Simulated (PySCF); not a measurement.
# LiBr (SMILES [Li][Br]): M06-L/aug-cc-pVTZ

What is the vertical ionisation energy of LiBr at M06-L/aug-cc-pVTZ? 

The results are computed with PySCF 2.14.0.

3 further runs of the same task are left out: 3 set aside as unsound or not needed.

**Experimental background.**

**Q: How long is the bond?**
A: The equilibrium Li–Br distance in the gas-phase molecule is $2.17$ Å, a compiled value [4]. The rotational constant of the $X\,^1\Sigma^+$ ground state, compiled from molecular spectroscopy, is $B_e = 0.5554\ \mathrm{cm^{-1}}$ [6]. The two agree if the lithium is $^7\mathrm{Li}$; with $^6\mathrm{Li}$ the constant would be about 15% larger at the same distance.

**Q: What is the vibrational frequency?**
A: The compiled harmonic constant of the ground state is $\omega_e = 563.2\ \mathrm{cm^{-1}}$ [6]. Another reference work gives $563\ \mathrm{cm^{-1}}$ as the fundamental [1]. That label is doubtful, because anharmonicity puts the fundamental several $\mathrm{cm^{-1}}$ below $\omega_e$. A calculated harmonic frequency is best set beside the first value.

**Q: How strong is the bond?**
A: Reference works give a dissociation energy $D_e$ of $423\ \mathrm{kJ/mol}$, to neutral atoms rather than ions [1], a diatomic bond strength of $418\ \mathrm{kJ/mol}$ [2], and an experimental bond energy of $101\ \mathrm{kcal/mol}$ [3]. In common units these span about $5\ \mathrm{kJ/mol}$, so they suit a general comparison better than a fine test.

**Q: How large is the dipole moment?**
A: Compiled gas-phase values are $7.23$ D [4], $7.27$ D [5] and $24.26 \times 10^{-30}\ \mathrm{C\,m}$ [1]. The last equals the second after conversion, and the whole spread is below 1%.

**Q: What is known of the field gradient at bromine?**
A: The $^{79}\mathrm{Br}$ quadrupole coupling has a magnitude of $37.2\ \mathrm{MHz}$ in a compilation from 1955 [7]. This is an old value, and it does not fix the sign of the gradient.

Sources

[1] a printed reference work, on ionic bonding in gas-phase alkali halide molecules
[2] a printed reference work, on melting points, boiling points and bond dissociation energies
[3] a printed reference work, on polar covalence and bond energies of gaseous halides
[4] a printed reference work, on thermodynamic properties and molecular dipole moments tables
[5] a printed reference work, on bond lengths and dipole moments of small molecules
[6] a printed reference work, on spectroscopic constants of diatomic molecules
[7] a printed reference work, on nuclear quadrupole coupling in diatomic halides

This is context; the session makes no direct comparison.

**1. The molecule**

The species is LiBr (2 atoms), meant as a singlet with charge 0. As SMILES, `[Li][Br]`. The coordinates come from a PBE0-D4/def2-TZVP relaxation.

Bond lengths: Li1–Br2 2.172 Å.

**2. The energy at M06-L/aug-cc-pVTZ**

File input.xyz:

```xyz
2

Li    -0.910300     0.277700    -0.476100
Br     0.939700    -0.337900     0.480100
```

File run.py:

```python
from pyscf import gto, dft

system = gto.M(
    atom='input.xyz',
    max_memory=1860,
    basis='aug-cc-pvtz',
    verbose=4,
)

mf = dft.RKS(system, xc='m06-l')
mf.conv_tol = 1e-10
mf.grids.level = 5
mf.kernel()
if not mf.converged:
    mf = mf.newton().run(mf.mo_coeff, mf.mo_occ)

etot = mf.e_tot
print('E(%s) = %.9f' % ('M06-L', etot))
```

Started as:

```console
OMP_NUM_THREADS=1 python run.py
```

Output:

```text
PySCF version 2.14.0

[INPUT] num. atoms = 2
[INPUT] num. electrons = 38
[INPUT] charge = 0
[INPUT] spin (= nelec alpha-beta = 2S) = 0
[INPUT] symmetry False subgroup None
[INPUT] Mole.unit = angstrom
[INPUT] Symbol           X                Y                Z      unit          X                Y                Z       unit  Magmom
[INPUT]  1 Li    -0.910300000000   0.277700000000  -0.476100000000 AA   -1.720217691192   0.524776944792  -0.899698607905 Bohr   0.0
[INPUT]  2 Br     0.939700000000  -0.337900000000   0.480100000000 AA    1.775775639254  -0.638538457491   0.907257512404 Bohr   0.0

nuclear repulsion = 25.5866589896892
number of shells = 27
number of NR pGTOs = 186
number of NR cGTOs = 105
basis = aug-cc-pvtz
ecp = {}

******** <class 'pyscf.dft.rks.RKS'> ********
method = RKS
initial guess = minao
damping factor = 0
level_shift factor = 0
DIIS = <class 'pyscf.scf.diis.CDIIS'>
diis_start_cycle = 1
diis_space = 8
diis_damp = 0
SCF conv_tol = 1e-10
SCF conv_tol_grad = None
SCF max_cycles = 50
direct_scf = True
direct_scf_tol = 1e-13
XC library pyscf.dft.libxc version 7.0.0
    S. Lehtola, C. Steigemann, M. J.T. Oliveira, and M. A.L. Marques.,  SoftwareX 7, 1–5 (2018)
XC functionals = m06-l
    Y. Zhao and D. G. Truhlar.,  Theor. Chem. Acc. 120, 215 (2008)
radial grids:
    Treutler-Ahlrichs [JCP 102, 346 (1995); DOI:10.1063/1.469408] (M4) radial grids

becke partition: Becke, JCP 88, 2547 (1988); DOI:10.1063/1.454033
pruning grids: <function nwchem_prune>
grids dens level: 5
symmetrized grids: False
atomic radii adjust function: <function treutler_atomic_radii_adjust>
small_rho_cutoff = 0
Set gradient conv threshold to 1e-05
Initial guess from minao.
tot grids = 86312
init E= -2580.61762365416
  HOMO = -0.317238575310962  LUMO = -0.0810790052039216  gap/eV = 6.42623
cycle= 1 E= -2581.68786468962  delta_E= -1.07  |g|= 0.248  |ddm|= 1.35
  HOMO = -0.150357086701936  LUMO = -0.0671657244040462  gap/eV = 2.26375
cycle= 2 E= -2581.69065198537  delta_E= -0.00279  |g|= 0.245  |ddm|= 0.748
  HOMO = -0.206755747196168  LUMO = -0.0590691416112961  gap/eV = 4.01876
cycle= 3 E= -2581.70907846224  delta_E= -0.0184  |g|= 0.0663  |ddm|= 0.341
  HOMO = -0.206173368408593  LUMO = -0.0624334135049498  gap/eV = 3.91136
cycle= 4 E= -2581.70959231722  delta_E= -0.000514  |g|= 0.00661  |ddm|= 0.0436
  HOMO = -0.20584023960184  LUMO = -0.0632751773490634  gap/eV = 3.87939
cycle= 5 E= -2581.70960328989  delta_E= -1.1e-05  |g|= 0.00382  |ddm|= 0.0189
  HOMO = -0.205963597811574  LUMO = -0.0638765993227048  gap/eV = 3.86638
cycle= 6 E= -2581.70960740183  delta_E= -4.11e-06  |g|= 0.000978  |ddm|= 0.00413
  HOMO = -0.206181917599628  LUMO = -0.0638630760466103  gap/eV = 3.87269
cycle= 7 E= -2581.70960771763  delta_E= -3.16e-07  |g|= 9.9e-05  |ddm|= 0.00194
  HOMO = -0.20621351721908  LUMO = -0.0638647991246426  gap/eV = 3.87351
cycle= 8 E= -2581.70960772052  delta_E= -2.89e-09  |g|= 1.64e-05  |ddm|= 0.000496
  HOMO = -0.20621701644227  LUMO = -0.0638611753074763  gap/eV = 3.87370
cycle= 9 E= -2581.70960772064  delta_E= -1.18e-10  |g|= 3.25e-06  |ddm|= 9.59e-05
  HOMO = -0.20621794961233  LUMO = -0.0638611831810616  gap/eV = 3.87372
cycle= 10 E= -2581.70960772065  delta_E= -1.14e-11  |g|= 8.26e-07  |ddm|= 2.49e-05
  HOMO = -0.206218225875326  LUMO = -0.063860996514566  gap/eV = 3.87374
Extra cycle  E= -2581.70960772065  delta_E= -1.82e-12  |g|= 8.28e-07  |ddm|= 1.89e-05
converged SCF energy = -2581.70960772065
E(M06-L) = -2581.709607721
```

Run time: 11 s. Hardware: 1 thread of Intel Xeon Platinum 8488C (Sapphire Rapids), shared host; peak memory 0.57 GiB.

**3. The doublet cation at the same level**

File mol.xyz:

```xyz
2

Li    -0.910300     0.277700    -0.476100
Br     0.939700    -0.337900     0.480100
```

File run.py:

```python
from pyscf import gto, dft

mol = gto.M(
    atom='mol.xyz',
    spin=1,
    basis='aug-cc-pvtz',
    verbose=3,
    max_memory=1860,
    charge=1,
)

mf = dft.UKS(mol)
mf.xc = 'm06-l'
mf.grids.level = 5
mf.conv_tol = 1e-10
mf.kernel()
if not mf.converged:
    mf = mf.newton().run(mf.mo_coeff, mf.mo_occ)

e_tot = mf.e_tot
print(f'total energy: {e_tot:.8f} hartree')
```

Started as:

```console
OMP_NUM_THREADS=1 python run.py
```

Output:

```text
WARN: HOMO -0.317238575310962 >= LUMO -0.317238575310963

converged SCF energy = -2581.3746051075  <S^2> = 0.75487923  2S+1 = 2.0048733
total energy: -2581.37460511 hartree
```

It took 16 s on 1 thread of Intel Xeon Platinum 8488C (Sapphire Rapids), shared host; peak memory 0.58 GiB.

**4. Summary of results**

At M06-L/aug-cc-pVTZ:

| quantity | value |
| --- | --- |
| singlet LiBr: total energy | -2581.70961 Eh |
| singlet LiBr: dipole moment | 7.20 D |
| singlet LiBr: HOMO energy | -5.61 eV |
| singlet LiBr: LUMO energy | -1.74 eV |
| singlet LiBr: HOMO–LUMO gap | 3.87 eV |
| doublet cation: total energy | -2581.37461 Eh |
| doublet cation: HOMO energy (highest over α and β) | -13.66 eV |
| doublet cation: LUMO energy (lowest over α and β) | -12.85 eV |
| doublet cation: ⟨S²⟩ | 0.755 |
| vertical ionisation energy (to the doublet cation) | 9.116 eV |

The vertical ionisation energy comes to 9.12 eV (880 kJ/mol). −ε(HOMO) before ionisation, 5.61 eV, is 3.50 eV below this ionisation energy.
